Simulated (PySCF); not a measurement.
# One shape, several levels: singlet [HO2]+

Aim: a comparison of 6 runs (HF/3-21G, CAM-B3LYP/def2-TZVPPD, M06-L/def2-TZVPPD, PBE0/def2-TZVPPD, r2SCAN/def2-TZVPPD, CCSD(T)/def2-TZVPPD) of singlet [HO2]+. The job is set up through a Python script.

The calculation is run with PySCF 2.14.0.

**Experimental background.**

Laser magnetic resonance on the gaseous radical gives the rotational constants. An early determination, taken from a reference work, has A = 20.358 ± 0.003 cm⁻¹, B = 1.1179 ± 0.0008 cm⁻¹ and C = 1.0567 ± 0.0005 cm⁻¹ [3].

Matrix-isolation spectroscopy gives the vibrational fundamentals. A reference work lists the O–H stretch at 3414 cm⁻¹, the bend at 1389 cm⁻¹ and the O–O stretch at 1101 cm⁻¹ [8]. Infrared spectra of carbon-doped solid argon at 10 K, irradiated with vacuum-ultraviolet light, show a band at 1388.5 cm⁻¹ that is assigned to HOO and labelled ν₁ [7]. Its position is that of the bend, usually numbered ν₂. The O–H stretch needs the most care in a comparison: a harmonic calculation on the free molecule should lie higher by roughly 250 cm⁻¹, mostly through anharmonicity, with a matrix shift of some 20 cm⁻¹ included.

Electron spectroscopy of the gas gives a vertical ionisation energy of 11.5 eV for the outermost valence shell [1]. Another reference work gives a first ionisation energy of 11.35 ± 0.01 eV [2]. The lower figure is what would be expected of an adiabatic threshold, so the two need not conflict.

Thermochemical compilations give the enthalpy of formation of the gas from the elements. One evaluation has 15.2 kJ/mol at 0 K and 12.3 kJ/mol at 298 K [4]. An older 298 K value of 13.8 ± 3.3 kJ/mol [6] agrees with the latter within its uncertainty, whereas another old value, 22.2 ± 8 kJ/mol [5], is too high. Zero-point motion raises the 0 K enthalpy by roughly 15 kJ/mol over a purely electronic reaction energy, because the radical holds more zero-point energy than the H₂ and O₂ from which it is formed.

Sources

[1] a printed reference work, on molecular photoionization in astrophysics and aeronomy
[2] a printed reference work, on ionisation energies of gas-phase atoms and small molecules
[3] a printed reference work, on laser magnetic resonance spectra of gaseous free radicals
[4] a printed reference work, on gas-phase enthalpies of formation of atmospheric species
[5] a printed reference work, on heats of formation of free radicals
[6] a printed reference work, on standard thermodynamic properties of minerals and gases
[7] "Laboratory experiments on the low temperature formation of carbonaceous grains in the ISM" (2017, arXiv:1710.08445)
[8] a printed reference work, on vibrational frequencies of small inorganic molecules

The runs below aren't set against these values.

## Step 1: The molecule

[HO2]+: 3 atoms, total charge +1, spin state singlet. As SMILES of the parent species, `[O]O`. The coordinates come from a GFN2-xTB relaxation. That shape belongs to the parent species and isn't relaxed for this state.

Bond lengths: O1–O2 1.302 Å, O2–H3 0.983 Å. Angles: O1–O2–H3 108.4°.

## Step 2: The energy at HF/3-21G (run 1)

File input.py:

```python
from pyscf import gto, scf

mol = gto.Mole()
mol.atom = '''
O     -0.692509     1.790534    -0.177956
O     -0.453175    -0.654903    -0.318324
H      1.145684    -1.135631     0.496280
'''
mol.verbose = 3
mol.unit = 'bohr'
mol.charge = 1
mol.basis = '3-21g'
mol.spin = 0
mol.max_memory = 1860
mol.build()

mf = scf.RHF(mol)
mf.conv_tol = 1e-10
mf.kernel()
if not mf.converged:
    mf = mf.newton().run(mf.mo_coeff, mf.mo_occ)

etot = mf.e_tot
print('Final energy', etot)
```

The run is started by

```sh
OMP_NUM_THREADS=1 python input.py
```

Standard output:

```text
converged SCF energy = -148.874558301076
Final energy -148.8745583010761
```

Run time: 0.94 s. Hardware: 1 thread of Intel Xeon at 2.70GHz, shared host; peak memory 0.098 GiB.

## Step 3: A single-point energy at CAM-B3LYP/def2-TZVPPD (run 2)

File input.py:

```python
from pyscf import gto, dft

mol = gto.M(
    atom='''
O     -0.692509     1.790534    -0.177956
O     -0.453175    -0.654903    -0.318324
H      1.145684    -1.135631     0.496280
''',
    spin=0,
    unit='bohr',
    max_memory=1860,
    charge=1,
    verbose=3,
    basis='def2-tzvppd',
)

myscf = dft.RKS(mol, xc='cam-b3lyp')
myscf.grids.level = 5
myscf.conv_tol = 1e-10
myscf.kernel()
if not myscf.converged:
    myscf = myscf.newton().run(myscf.mo_coeff, myscf.mo_occ)

e_final = myscf.e_tot
print('E(%s) = %.9f' % ('CAM-B3LYP', e_final))
```

The run is started by

```sh
OMP_NUM_THREADS=1 python input.py
```

Standard output:

```text
converged SCF energy = -150.471959942495
E(CAM-B3LYP) = -150.471959942
```

Wall time 17 s (1 thread of Intel Xeon at 2.70GHz, shared host); peak memory 0.46 GiB.

Runs 3 to 5 aren't shown in full; the table further down has their settings and results.

## Step 4: A single-point energy at CCSD(T)/def2-TZVPPD (run 6)

File run.py:

```python
from pyscf import gto, cc

molecule = gto.Mole()
molecule.atom = '''
O     -0.692509     1.790534    -0.177956
O     -0.453175    -0.654903    -0.318324
H      1.145684    -1.135631     0.496280
'''
molecule.verbose = 3
molecule.unit = 'bohr'
molecule.charge = 1
molecule.max_memory = 1860
molecule.basis = 'def2-tzvppd'
molecule.build()

hf = molecule.RHF()
hf.conv_tol = 1e-10
hf.kernel()
if not hf.converged:
    hf = hf.newton().run(hf.mo_coeff, hf.mo_occ)

mycc = cc.CCSD(hf, frozen=2)
mycc.kernel()
e_t = mycc.ccsd_t()
e_final = mycc.e_tot + e_t
print(f'total energy: {e_final:.8f} hartree')
```

The run is started by

```sh
OMP_NUM_THREADS=1 python run.py
```

Standard output:

```text
converged SCF energy = -149.780603411486
E(CCSD) = -150.2663472005564  E_corr = -0.4857437890707923
CCSD(T) correction = -0.0275610138551955
total energy: -150.29390821 hartree
```

Wall time 29 s (1 thread of Intel Xeon at 2.70GHz, shared host); peak memory 0.57 GiB.

## Step 5: The series

| run | level | integration grid | frozen core orbitals | energy (Eh) | HOMO energy (eV) | LUMO energy (eV) | HOMO–LUMO gap (eV) | wall time |
| --- | --- | --- | --- | --- | --- | --- | --- | --- |
| 1 | HF/3-21G | – | – | -148.874558 | -26.04 | -11.00 | 15.05 | 0.94 s |
| 2 | CAM-B3LYP/def2-TZVPPD | 5 | – | -150.471960 | -21.32 | -14.62 | 6.70 | 17 s |
| 3 | M06-L/def2-TZVPPD | 5 | – | -150.508347 | -17.71 | -17.06 | 0.65 | 16 s |
| 4 | PBE0/def2-TZVPPD | 5 | – | -150.365011 | -19.68 | -15.95 | 3.73 | 10 s |
| 5 | r2SCAN/def2-TZVPPD | 5 | – | -150.453037 | -17.93 | -17.28 | 0.64 | 14 s |
| 6 | CCSD(T)/def2-TZVPPD | – | 2 | -150.293908 | -25.70 | -10.48 | 15.22 | 29 s |

## Step 6: What came out

| quantity | value |
| --- | --- |
| run 6: total energy | -150.29391 Eh |
| run 6: HOMO energy (Hartree–Fock orbitals) | -25.70 eV |
| run 6: LUMO energy (Hartree–Fock orbitals) | -10.48 eV |
| run 6: HOMO–LUMO gap (Hartree–Fock orbitals) | 15.22 eV |
| run 6: correlation energy (2 core orbitals frozen) | -513.3 mEh |
| run 6: (T) correction | -27.56 mEh |
| run 6: T1 diagnostic | 0.040 |

**Reading.** The two ends differ in method and basis. Totals of different functionals can't be ranked against each other. In run 6 the T1 diagnostic is large, so a single reference may not serve. All runs together took 87 s, the longest 29 s.
